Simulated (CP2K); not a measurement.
**BF3 (boron trifluoride) at PBE-D4/ccGRB-Q (core potential, ngrids 4)**

What is the energy change on altering one bond length of BF3 (boron trifluoride) at PBE-D4/ccGRB-Q (core potential, ngrids 4)? 

The calculation is run with CP2K 2026.2.

2 further runs of the same task are left out: 1 that didn't finish, 1 set aside as unsound or not needed. Runs told in other sessions of the task aren't counted.

**Experimental background.**

Boron trifluoride is a planar molecule of $D_{3h}$ symmetry. A compiled B–F distance, obtained from electron diffraction and infrared data, is $1.313$ Å [8].

Compiled vibrational fundamentals for the isotopologue $^{10}$BF$_3$ are $888\ \mathrm{cm^{-1}}$ for $\nu_1$ ($A_1'$), $718\ \mathrm{cm^{-1}}$ for $\nu_2$ ($A_2''$), $1505\ \mathrm{cm^{-1}}$ for $\nu_3$ ($E'$) and $482\ \mathrm{cm^{-1}}$ for $\nu_4$ ($E'$) [6]. In absolute terms the boron mass matters most for $\nu_3$, which lies some $50\ \mathrm{cm^{-1}}$ lower in the more abundant $^{11}$BF$_3$, whereas $\nu_1$ leaves the boron atom at rest and is almost unaffected. Compared with a static calculation, vibrational averaging lengthens the bond by a few thousandths of an ångström, and anharmonicity places the fundamentals about 1–2 % below the harmonic wavenumbers.

The compiled enthalpy of formation of the gas from the elements is $-271.082\ \mathrm{kcal\,mol^{-1}}$ at 0 K [1] and $-1135.95 \pm 0.8\ \mathrm{kJ\,mol^{-1}}$ at 298.15 K [2]. The standard molar entropy of the gas at 298.15 K is given as $254.12\ \mathrm{J\,mol^{-1}\,K^{-1}}$ [5].

Compiled ionisation energies from ultraviolet photoelectron spectroscopy cover four bands. The first, assigned to $1a_2'$, has an adiabatic energy of $15.57 \pm 0.02$ eV and a vertical energy of $15.95 \pm 0.02$ eV [4]. In the same order, the values are $16.30 \pm 0.01$ and $16.67 \pm 0.01$ eV for $1e''$, $16.92 \pm 0.01$ and $17.14 \pm 0.01$ eV for $3e'$, and $18.98 \pm 0.01$ and $19.13 \pm 0.02$ eV for $1a_2''$ [4]. The assignment of the first three bands is disputed: another study gives them to $3e'$, $1a_2'$ and $1e''$, in that order [4]. The gap between adiabatic and vertical energies narrows from $0.38$ eV in the first band to $0.15$ eV in the last.

Vacuum-ultraviolet absorption was measured with synchrotron radiation on gas enriched in $^{10}$B, at pressures up to 101 kPa; the uncertainty of $\pm 0.25$ nm on each peak reflects the spectrometer resolution [3]. The absorption in this range is very weak. Peaks occur at $137.88$, $139.41$ and $140.76$ nm in one band, and at $154.56$, $157.37$ and $159.95$ nm in a second [3]. A third band has peaks at $193.97$, $195.59$, $197.04$, $198.62$, $200.16$, $201.70$ and $203.37$ nm, tentatively read as a vibrational series of a transition that changes the molecular symmetry [3]. Neighbouring peaks in this band are about $0.05$ eV apart; if the reading is right, they mark vibronic levels, and no single one gives the vertical excitation energy. At shorter wavelengths, earlier work quoted in the same paper found its longest-wavelength distinctive feature at 95 nm, with a peak cross section of 45 Mb [3].

The compiled average dipole polarizability of the ground state is $3.31 \times 10^{-24}\ \mathrm{cm^3}$ [7]. This is well above the usual electronic polarizability, about $2.4 \times 10^{-24}\ \mathrm{cm^3}$, and is unsuited to comparison with a purely electronic result.

Compiled nuclear magnetic resonance data give a $^{19}$F shift of $-131$ ppm relative to CFCl$_3$, a $^{11}$B shift of $10$ ppm relative to Et$_2$O·BF$_3$, and a one-bond $^{11}$B–$^{19}$F coupling of $15$ Hz [9].

Sources

[1] a printed reference work, on thermochemical data of barium, beryllium, bismuth, boron compounds
[2] a printed reference work, on standard thermochemical values of elements and compounds
[3] "High-resolution, vacuum-ultraviolet absorption spectrum of boron trifluoride" (2014, arXiv:1410.4737)
[4] a printed reference work, on ultraviolet photoelectron ionization energies of small molecules
[5] a printed reference work, on thermodynamic functions of common elements and compounds
[6] a printed reference work, on vibrational frequencies of planar XY3 molecules and ions
[7] a printed reference work, on average electric dipole polarizabilities of molecules
[8] a printed reference work, on gas-phase structures of small inorganic molecules
[9] a printed reference work, on NMR chemical shifts and coupling constants of heteronuclei

This is context; the session makes no direct comparison.

## Step 1: The structure to begin with

BF3 has 4 atoms, charge 0, and is taken as a singlet. As SMILES, `FB(F)F`. Geometry: relaxed at PBE0-D4/def2-TZVP.

Bond lengths: F1–B2 1.311 Å, B2–F3 1.311 Å, B2–F4 1.311 Å. Angles: F1–B2–F3 120.0°, F1–B2–F4 120.0°, F3–B2–F4 120.0°.

## Step 2: Energy and gradient at PBE-D4/ccGRB-Q (core potential, ngrids 4)

molecule.inp

```
&FORCE_EVAL
  METHOD QUICKSTEP
  &DFT
    BASIS_SET_FILE_NAME BASIS_ccGRB_UZH
    POTENTIAL_FILE_NAME POTENTIAL_UZH
    CHARGE 0
    MULTIPLICITY 1
    &QS
      METHOD GAPW
      EPS_DEFAULT 1.0E-10
    &END
    &MGRID
      CUTOFF 280
      REL_CUTOFF 50
      NGRIDS 4
    &END
    &POISSON
      PERIODIC NONE
      POISSON_SOLVER MULTIPOLE
    &END
    &SCF
      SCF_GUESS ATOMIC
      EPS_SCF 5.0E-07
      MAX_SCF 50
      &OT ON
        MINIMIZER DIIS
        PRECONDITIONER FULL_ALL
      &END
      &OUTER_SCF
        EPS_SCF 5.0E-07
        MAX_SCF 10
      &END
    &END
    &XC
      &XC_FUNCTIONAL PBE
      &END
      &VDW_POTENTIAL
        POTENTIAL_TYPE PAIR_POTENTIAL
        &PAIR_POTENTIAL
          TYPE DFTD4
          REFERENCE_FUNCTIONAL PBE
        &END
      &END
    &END
    &PRINT
      &MOMENTS
        PERIODIC F
        REFERENCE COM
        MAX_MOMENT 1
      &END
      &MO_CUBES
        NLUMO 3
        NHOMO -1
        WRITE_CUBE F
      &END
      &HIRSHFELD OFF
      &END
    &END
  &END
  &SUBSYS
    &CELL
      ABC [angstrom] 7.8 9.2 9
      PERIODIC NONE
    &END
    &COORD
      F      0.543870     0.210740     1.174280
      B      0.000020     0.000000     0.000010
      F     -0.265170    -1.223510    -0.389620
      F     -0.278730     1.012770    -0.784660
    &END
    &TOPOLOGY
      &CENTER_COORDINATES
      &END
    &END
    &KIND F
      BASIS_SET ccGRB-Q-q7
      POTENTIAL GTH-PBE-q7
    &END
    &KIND B
      BASIS_SET ccGRB-Q-q3
      POTENTIAL GTH-PBE-q3
    &END
  &END
  &PRINT
    &FORCES ON
    &END
  &END
&END

&GLOBAL
  PROJECT_NAME molecule
  RUN_TYPE ENERGY_FORCE
  PRINT_LEVEL MEDIUM
&END
```

Launch:

```console
$ OMP_NUM_THREADS=1 cp2k.psmp -i molecule.inp -o molecule.out
```

The log of the run:

```text
CP2K| version string:                                       CP2K version 2026.2
[...]
 GLOBAL| Method name                                                        CP2K
[...]
 GLOBAL| Run type                                                   ENERGY_FORCE
[...]
 DFT| Spin restricted Kohn-Sham (RKS) calculation                            RKS
 DFT| Multiplicity                                                             1
[...]
 DFT| Charge                                                                   0
[...]
 FUNCTIONAL| PBE:
[...]
 QS| Method:                                                                GAPW
[...]
 QS| Density cutoff [a.u.]:                                                140.0
[...]
 QS| Relative density cutoff [a.u.]:                                        25.0
[...]
                             - Atoms:                                          4
[...]
                             - Spherical basis functions:                    216
[...]
 Number of electrons:                                                         24
[...]
     1 OT DIIS     0.15E+00    0.7     0.11686299       -72.9997721502 -7.30E+01
[...]
    30 OT DIIS     0.15E+00    0.7     0.00000043       -75.7206352073 -6.56E-11
  *** SCF run converged in    30 steps ***
[...]
  Overlap energy of the core charge distribution:               0.00000368571357
  Self energy of the core charge distribution:               -199.11424037955652
  Core Hamiltonian energy:                                     56.62806985026207
  Hartree energy:                                              41.08303780342241
  Exchange-correlation energy:                                -11.57707897456599
  Dispersion energy:                                           -0.00148852385926
[...]
                     Mulliken Population Analysis
 #  Atom  Element  Kind  Atomic population                           Net charge
       1     F        1          7.103442                             -0.103442
       2     B        2          2.689896                              0.310104
       3     F        1          7.103253                             -0.103253
       4     F        1          7.103409                             -0.103409
 # Total charge                             24.000000                 -0.000000
[...]
 HOMO - LUMO gap [eV] :    9.707804
[...]
 ENERGY| Total FORCE_EVAL ( QS ) energy [hartree]            -75.720635207323625
 FORCES| Atomic forces [hartree/bohr]
 FORCES|   Atom     x               y               z               |f|
 FORCES|      1  6.92365104E-03  2.69924048E-03  1.49577480E-02   1.67020079E-02
 FORCES|      2 -1.21343421E-06 -4.66884978E-05  3.96234202E-05   6.12478871E-05
 FORCES|      3 -3.37351101E-03 -1.56171810E-02 -4.97185537E-03   1.67330889E-02
 FORCES|      4 -3.54865236E-03  1.29642036E-02 -1.00247062E-02   1.67677739E-02
 FORCES| Sum     2.74238543E-07 -4.25426600E-07  8.09808020E-07
 FORCES| Total atomic force                                       9.54978324E-07
[...]
```

It took 23 s on 1 thread of Arm Neoverse V1, shared host; peak memory 0.43 GiB.

## Step 3: The distorted shape

calc.inp

```
&FORCE_EVAL
   METHOD QS
   &DFT
      BASIS_SET_FILE_NAME BASIS_ccGRB_UZH
      POTENTIAL_FILE_NAME POTENTIAL_UZH
      &QS
         METHOD GAPW
         EPS_DEFAULT 1.0E-10
      &END QS
      &MGRID
         CUTOFF 280
         REL_CUTOFF 50
         NGRIDS 4
      &END MGRID
      &POISSON
         PERIODIC NONE
         POISSON_SOLVER MULTIPOLE
      &END POISSON
      &SCF
         SCF_GUESS ATOMIC
         EPS_SCF 5.0E-07
         MAX_SCF 50
         &OT
            MINIMIZER DIIS
            PRECONDITIONER FULL_ALL
         &END OT
         &OUTER_SCF
            EPS_SCF 5.0E-07
            MAX_SCF 10
         &END OUTER_SCF
      &END SCF
      &XC
         &XC_FUNCTIONAL PBE
         &END XC_FUNCTIONAL
         &VDW_POTENTIAL
            POTENTIAL_TYPE PAIR_POTENTIAL
            &PAIR_POTENTIAL
               TYPE DFTD4
               REFERENCE_FUNCTIONAL PBE
            &END PAIR_POTENTIAL
         &END VDW_POTENTIAL
      &END XC
      &PRINT
         &MOMENTS
            PERIODIC F
            REFERENCE COM
            MAX_MOMENT 1
         &END MOMENTS
         &MO_CUBES
            NLUMO 3
            NHOMO -1
            WRITE_CUBE F
         &END MO_CUBES
         &HIRSHFELD OFF
         &END HIRSHFELD
      &END PRINT
   &END DFT
   &SUBSYS
      &CELL
         ABC 8 10 9
         PERIODIC NONE
      &END CELL
      &COORD
         F      0.702976     0.944809     1.408046
         B      0.159126     0.734069     0.233776
         F     -0.265170    -1.223510    -0.389620
         F     -0.119624     1.746839    -0.550894
      &END COORD
      &TOPOLOGY
         &CENTER_COORDINATES
         &END CENTER_COORDINATES
      &END TOPOLOGY
      &KIND F
         BASIS_SET ccGRB-Q-q7
         POTENTIAL GTH-PBE-q7
      &END KIND
      &KIND B
         BASIS_SET ccGRB-Q-q3
         POTENTIAL GTH-PBE-q3
      &END KIND
   &END SUBSYS
   &PRINT
      &FORCES ON
      &END FORCES
   &END PRINT
&END FORCE_EVAL
&GLOBAL
   PROJECT_NAME calc
   RUN_TYPE ENERGY_FORCE
   PRINT_LEVEL MEDIUM
&END GLOBAL
```

Launch:

```console
$ OMP_NUM_THREADS=1 cp2k.psmp -i calc.inp -o calc.out
```

The log of the run, shortened:

```text
CP2K| version string:                                       CP2K version 2026.2
[...]
 GLOBAL| Method name                                                        CP2K
[...]
 GLOBAL| Run type                                                   ENERGY_FORCE
[...]
 DFT| Spin restricted Kohn-Sham (RKS) calculation                            RKS
 DFT| Multiplicity                                                             1
[...]
 DFT| Charge                                                                   0
[...]
 FUNCTIONAL| PBE:
[...]
 QS| Method:                                                                GAPW
[...]
 QS| Density cutoff [a.u.]:                                                140.0
[...]
 QS| Relative density cutoff [a.u.]:                                        25.0
[...]
                             - Atoms:                                          4
[...]
                             - Spherical basis functions:                    216
[...]
 Number of electrons:                                                         24
[...]
     1 OT DIIS     0.15E+00    0.7     0.09854025       -74.0513517414 -7.41E+01
[...]
    24 OT DIIS     0.15E+00    0.7     0.00000047       -75.5885253505 -8.35E-11
  *** SCF run converged in    24 steps ***
[...]
  Overlap energy of the core charge distribution:               0.00000245722042
  Self energy of the core charge distribution:               -199.11424037955652
  Core Hamiltonian energy:                                     55.96319463218938
  Hartree energy:                                              41.71561881703052
  Exchange-correlation energy:                                -11.43634972625797
  Dispersion energy:                                           -0.00143333064891
[...]
                     Mulliken Population Analysis
 #  Atom  Element  Kind  Atomic population                           Net charge
       1     F        1          7.024349                             -0.024349
       2     B        2          2.523930                              0.476070
       3     F        1          7.427782                             -0.427782
       4     F        1          7.023939                             -0.023939
[...]
 HOMO - LUMO gap [eV] :    3.800573
[...]
 ENERGY| Total FORCE_EVAL ( QS ) energy [hartree]            -75.588525350481135
[...]
```

Run time: 20 s. Hardware: 1 thread of Arm Neoverse V1, shared host; peak memory 0.46 GiB.

## Step 4: Results

Level: PBE-D4/ccGRB-Q (core potential, ngrids 4).

| quantity | value |
| --- | --- |
| first shape: total energy | -75.72064 Eh |
| first shape: dipole moment | 0.00 D |
| first shape: HOMO energy | -9.95 eV |
| first shape: LUMO energy | -0.24 eV |
| first shape: HOMO–LUMO gap | 9.71 eV |
| first shape: dispersion energy | -3.91 kJ/mol |
| first shape: largest force on an atom | 0.862 eV/Å |
| distorted shape: total energy | -75.58853 Eh |
| distorted shape: dipole moment | 3.05 D |
| distorted shape: HOMO energy | -7.75 eV |
| distorted shape: LUMO energy | -3.95 eV |
| distorted shape: HOMO–LUMO gap | 3.80 eV |
| distorted shape: dispersion energy | -3.76 kJ/mol |
| distorted shape: largest force on an atom | 4.770 eV/Å |
| energy change with the B2–F3 bond stretched from 1.311 to 2.098 Å | 3.595 eV |

**Reading.** With the B2–F3 bond stretched from 1.311 to 2.098 Å the energy rises by 3.59 eV (347 kJ/mol). The first shape isn't relaxed at this level, so the change isn't measured from a minimum. The largest force (first shape) is 0.86 eV/Å: the shape isn't a stationary point for this species at this level.
